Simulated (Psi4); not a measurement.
# C6H12 (SMILES C1CCCCC1): TPSSh/6-31G(d) (spherical functions)

Aim: the energy change on altering one bond length of C6H12 at TPSSh/6-31G* (spherical functions), from 2 runs. 

The results are computed with Psi4 1.11.

1 further run of the same task is left out (set aside as unsound or not needed). Runs told in other sessions of the task aren't counted.

**Experimental background.**

Cyclohexane ($\mathrm{C_6H_{12}}$): measured properties of the molecule

Q: What is the enthalpy of formation of the gas?
A: Reference works give standard values of $-123.14$ [1] and $-123.4$ kJ/mol [2], and $-83.72$ kJ/mol at 0 K [3]. The 0 K value is the one to set beside a calculation without thermal terms. It still contains zero-point energy, roughly 4.6 eV for the molecule, which is only partly offset by that of the elements and so makes the formation enthalpy less negative than a static result.

Q: How far apart are the conformers?
A: A compiled experimental value puts the twist-boat 5.5 kcal/mol above the chair [8]. It was derived from infrared spectra of hot vapour trapped in a matrix, so it is not a direct gas-phase energy difference.

Q: Which vibrations have been observed?
A: A reference work lists the $E_u$ skeletal deformation at 248 cm$^{-1}$, from infrared work on liquid and vapour [6]. Bands at 1456, 2856 and 2933 cm$^{-1}$ were seen in reflection-absorption difference spectra at 20 K [5]. These belong to cyclohexane formed by exposing benzene in porous amorphous water ice to hydrogen atoms [5], so they include the influence of the ice and are not free-molecule frequencies. The two upper bands may also overlap those of partially hydrogenated species. For these two, which are C–H stretches, anharmonicity matters more: harmonic frequencies should lie roughly 4 to 5% higher.

Q: What is the polarisability?
A: The compiled mean polarisability volume is $110.4\times10^{-25}$ cm$^3$ [4].

Q: What is the proton NMR shift?
A: The $\mathrm{CH_2}$ protons are listed at 1.4 ppm [7]. A single rigid chair has distinct axial and equatorial protons, which rapid ring inversion averages into one signal at room temperature.

Sources

[1] a printed reference work, on standard thermodynamic data of inorganic and organic substances
[2] a printed reference work, on standard thermodynamic data of inorganic and organic substances
[3] a printed reference work, on standard thermodynamic properties of substances
[4] a printed reference work, on physical properties of adsorbate gases and vapors
[5] "Penetration of Non-energetic Hydrogen Atoms into Amorphous Solid Water and their Reaction with Embedded Benzene and Naphthalene" (2022, arXiv:2205.15472)
[6] a printed reference work, on vibrational spectra of alkanes and cycloalkanes
[7] a printed reference work, on proton NMR chemical shifts of organic compounds
[8] a printed reference work, on molecular mechanics, torsional barriers and conformational energies

This is context; the session makes no direct comparison.

**1. Starting point**

The species is C6H12 (18 atoms), meant as a singlet with charge 0. As SMILES, `C1CCCCC1`. The shape is that of a PBE0-D4/def2-TZVP optimisation. This is one conformer, not always the lowest.

Some bond lengths: C1–C2 1.523 Å, C2–C3 1.523 Å, C3–C4 1.523 Å, C4–C5 1.523 Å, C1–C6 1.523 Å, C5–C6 1.523 Å, C1–H7 1.098 Å, C1–H8 1.094 Å, C2–H9 1.094 Å, C2–H10 1.098 Å, C3–H11 1.098 Å, C3–H12 1.094 Å, C4–H13 1.094 Å, C4–H14 1.098 Å, C5–H15 1.094 Å, C5–H16 1.098 Å. Some angles: C1–C2–C3 111.4°, C2–C1–C6 111.3°, C2–C3–C4 111.4°, C3–C4–C5 111.3°, C4–C5–C6 111.4°, C1–C6–C5 111.4°, C1–C2–H9 110.3°, C1–C2–H10 109.1°, C3–C2–H9 110.3°, C3–C2–H10 109.1°.

**2. Energy and forces at TPSSh/6-31G(d) (spherical functions)**

Contents of calc.inp:

```
memory 2200 mb

molecule mol {
  0 1
  C     -0.674400     1.121620    -0.670170
  C      0.748090     1.257610    -0.143380
  C      1.462600    -0.087190    -0.122410
  C      0.674400    -1.121620     0.670170
  C     -0.748090    -1.257610     0.143380
  C     -1.462600     0.087190     0.122410
  H     -0.639430     0.816280    -1.723860
  H     -1.183830     2.089710    -0.644310
  H      1.309880     1.977570    -0.746220
  H      0.716030     1.662980     0.876120
  H      1.587310    -0.443510    -1.153050
  H      2.469350     0.023290     0.291850
  H      1.183830    -2.089710     0.644310
  H      0.639430    -0.816280     1.723860
  H     -1.309880    -1.977570     0.746220
  H     -0.716030    -1.662980    -0.876120
  H     -1.587310     0.443510     1.153050
  H     -2.469350    -0.023290    -0.291850
  symmetry c1
  no_reorient
  no_com
}

set basis 6-31G*
set reference rks
set puream true
set e_convergence 1e-09
set d_convergence 1e-08
set scf_type pk
set dft_radial_points 99
set dft_spherical_points 590

E, wfn = gradient('tpssh', return_wfn=True)
oeprop(wfn, 'MAYER_INDICES', 'QUADRUPOLE', 'MULLIKEN_CHARGES', title='TPSSH')
```

The run is started by

```console
psi4 -n 1 calc.inp calc.out
```

calc.out:

```text
[...]
  Running in c1 symmetry.
[...]
  Nuclear repulsion =  256.997799272149564
[...]
  Multiplicity = 1
[...]
  Nalpha       = 24
  Nbeta        = 24
[...]
    Number of basis functions: 108
[...]
   @RKS iter   1:  -235.38925178510624   -5.01117e-02   8.85546e-03 DIIS/ADIIS
[...]
   @RKS iter   9:  -235.89833021571857   -1.33582e-12   9.79767e-09 DIIS
[...]
    Orbital Energies [Eh]
    ---------------------
    Doubly Occupied:
       1A    -10.103417     2A    -10.103377     3A    -10.103376
       4A    -10.103246     5A    -10.103246     6A    -10.103146
       7A     -0.803770     8A     -0.713868     9A     -0.713865
      10A     -0.580772    11A     -0.580767    12A     -0.526354
      13A     -0.456842    14A     -0.418254    15A     -0.412219
      16A     -0.412208    17A     -0.354136    18A     -0.354134
      19A     -0.345738    20A     -0.317772    21A     -0.317756
      22A     -0.293098    23A     -0.273912    24A     -0.273910
[...]
  @RKS Final Energy:  -235.89833021571857
   => Energetics <=
    Nuclear Repulsion Energy =            256.9977992721495639
    One-Electron Energy =                -825.1364437058066414
    Two-Electron Energy =                 365.9089536401610303
    DFT Exchange-Correlation Energy =     -33.6686394222224905
    Empirical Dispersion Energy =           0.0000000000000000
    VV10 Nonlocal Energy =                  0.0000000000000000
    Total Energy =                       -235.8983302157185449
[...]
  -Total Gradient:
     Atom            X                  Y                   Z
    ------   -----------------  -----------------  -----------------
       1        0.002335150871    -0.003291652855     0.004919467382
       2       -0.002597388911    -0.005475418758    -0.001934997723
       3       -0.005530426168     0.001173479559     0.002912716312
       4       -0.002335150871     0.003291652855    -0.004919467382
       5        0.002597388911     0.005475418759     0.001934997723
       6        0.005530426168    -0.001173479559    -0.002912716312
       7       -0.000052621798     0.000583868446     0.002136885796
       8        0.001156963479    -0.002187741384    -0.000013554961
       9       -0.001277423967    -0.001658050536     0.001326993539
      10        0.000034374982    -0.000858969466    -0.002039980205
      11       -0.000305684546     0.000714910384     0.002071872935
      12       -0.002299243469    -0.000235489337    -0.000896689142
[...]
 Multipole Moments:
 ------------------------------------------------------------------------------------
     Multipole            Electronic (a.u.)      Nuclear  (a.u.)        Total (a.u.)
 ------------------------------------------------------------------------------------
 L = 1.  Multiply by 2.5417464519 to convert [e a0] to [Debye]
 Dipole X            :          0.0000000            0.0000000            0.0000000
 Dipole Y            :         -0.0000000           -0.0000000           -0.0000000
 Dipole Z            :         -0.0000000            0.0000000           -0.0000000
 Magnitude           :                                                    0.0000000
 L = 2.  Multiply by 1.3450342976 to convert [e a0^2] to [Debye ang]
 Quadrupole XX       :       -255.1157282          225.5339406          -29.5817875
 Quadrupole XY       :         -3.4354411            3.4281938           -0.0072473
[...]
  Mulliken Charges: (a.u.)
   Center  Symbol    Alpha    Beta     Spin     Total
       1     C     3.14697  3.14697  0.00000 -0.29395
       2     C     3.14697  3.14697  0.00000 -0.29393
       3     C     3.14697  3.14697  0.00000 -0.29393
       4     C     3.14697  3.14697  0.00000 -0.29395
       5     C     3.14697  3.14697  0.00000 -0.29393
       6     C     3.14697  3.14697  0.00000 -0.29393
       7     H     0.42763  0.42763  0.00000  0.14473
       8     H     0.42540  0.42540  0.00000  0.14921
       9     H     0.42539  0.42539  0.00000  0.14921
      10     H     0.42764  0.42764  0.00000  0.14473
      11     H     0.42764  0.42764  0.00000  0.14473
[...]
```

It took 87 s on 1 thread of INTEL XEON PLATINUM 8581C at 2.30GHz (Emerald Rapids), shared host; peak memory 1.1 GiB.

**3. The distorted shape at the same level**

Contents of calc.in:

```
memory 2200 mb

molecule molecule1 {
  C
  C 1 1.522984
  C 2 1.522974 1 111.3531
  C 3 1.522986 2 111.3529 1 -55.07472
  C 4 1.522984 3 111.34774 2 55.07173
  C 5 1.522974 4 111.3531 3 -55.07183
  H 1 1.097596 2 109.0952 3 -65.39161
  H 1 1.094251 7 106.47732 6 -119.08179
  H 2 1.094242 3 110.34655 4 -177.97446
  H 2 1.097603 9 106.48215 3 118.25908
  H 3 1.4269 2 109.08871 9 -57.52446
  H 3 1.094241 11 106.4827 4 119.08311
  H 4 1.094251 5 110.3443 6 -177.96199
  H 4 1.097596 13 106.47732 5 118.26297
  H 5 1.094242 6 110.34655 1 177.97446
  H 5 1.097603 15 106.48215 6 -118.25908
  H 6 1.097604 5 109.08868 15 57.52447
  H 6 1.094241 17 106.48272 1 -119.08312
  symmetry c1
}

set globals {
  basis                6-31G*
  puream               true
  e_convergence        1e-09
  d_convergence        1e-08
  scf_type             pk
  dft_radial_points    99
  dft_spherical_points 590
}

E, wfn = gradient('tpssh', return_wfn=True)
oeprop(wfn, 'DIPOLE', 'MULLIKEN_CHARGES', 'WIBERG_LOWDIN_INDICES', title='TPSSH')
print_variables()
```

The run is started by

```console
psi4 -i calc.in -o calc.out -n 1
```

calc.out, cut to the lines that bear on the results:

```text
[...]
  Running in c1 symmetry.
[...]
  Nuclear repulsion =  255.719836387233300
[...]
  Multiplicity = 1
[...]
  Nalpha       = 24
  Nbeta        = 24
[...]
    Number of basis functions: 108
[...]
   @RKS iter   1:  -235.33876369122302   -1.08974e-01   8.92711e-03 DIIS/ADIIS
[...]
   @RKS iter  11:  -235.86392515818511   -8.41283e-12   5.91632e-09 DIIS
[...]
  @RKS Final Energy:  -235.86392515818511
   => Energetics <=
    Nuclear Repulsion Energy =            255.7198363872333005
    One-Electron Energy =                -822.5190743290522732
    Two-Electron Energy =                 364.5171129156997836
    DFT Exchange-Correlation Energy =     -33.5818001320658794
    Empirical Dispersion Energy =           0.0000000000000000
    VV10 Nonlocal Energy =                  0.0000000000000000
    Total Energy =                       -235.8639251581851113
[...]
  -Total Gradient:
     Atom            X                  Y                   Z
    ------   -----------------  -----------------  -----------------
       1       -0.004381775985    -0.003356233719     0.004215462492
       2       -0.007393395566    -0.000753360632    -0.001168114423
       3       -0.058319408413     0.030416416572     0.013327185201
       4       -0.003626315852     0.006503203797    -0.001170673714
       5        0.000228480749     0.005517574522     0.004212681295
       6        0.004464347375    -0.002333709966     0.003853553227
       7       -0.001666960641     0.000790661961    -0.000056474836
       8        0.000307412470    -0.002403592804     0.000746581475
       9       -0.001349923657    -0.001191059653    -0.000903555465
      10        0.002676737631     0.000255686635    -0.001758766505
      11        0.070870194107    -0.036957635338    -0.020811401739
      12       -0.005826295605     0.003037802014    -0.000579561621
[...]
```

It took 100 s on 1 thread of INTEL XEON PLATINUM 8581C at 2.30GHz (Emerald Rapids), shared host; peak memory 1.1 GiB.

**4. Results**

At TPSSh/6-31G* (spherical functions):

| quantity | value |
| --- | --- |
| first shape: total energy | -235.89833 Eh |
| first shape: dipole moment | 0.00 D |
| first shape: HOMO energy | -7.45 eV |
| first shape: LUMO energy | 2.43 eV |
| first shape: HOMO–LUMO gap | 9.88 eV |
| first shape: largest force on an atom | 0.327 eV/Å |
| distorted shape: total energy | -235.86393 Eh |
| distorted shape: dipole moment | 0.46 D |
| distorted shape: HOMO energy | -7.52 eV |
| distorted shape: LUMO energy | 1.50 eV |
| distorted shape: HOMO–LUMO gap | 9.02 eV |
| distorted shape: largest force on an atom | 4.247 eV/Å |
| energy change with the C3–H11 bond stretched from 1.098 to 1.427 Å | 0.936 eV |

With the C3–H11 bond stretched from 1.098 to 1.427 Å the energy rises by 0.94 eV (90.3 kJ/mol). The first shape isn't relaxed at this level, so the change isn't measured from a minimum. The largest force (first shape) is 0.33 eV/Å: the shape isn't a stationary point for this species at this level. Mulliken charges (first shape) run from -0.29 on C1 to +0.15 on H8. Mulliken charges (distorted shape) run from -0.30 on C6 to +0.16 on H9; they depend strongly on the basis.
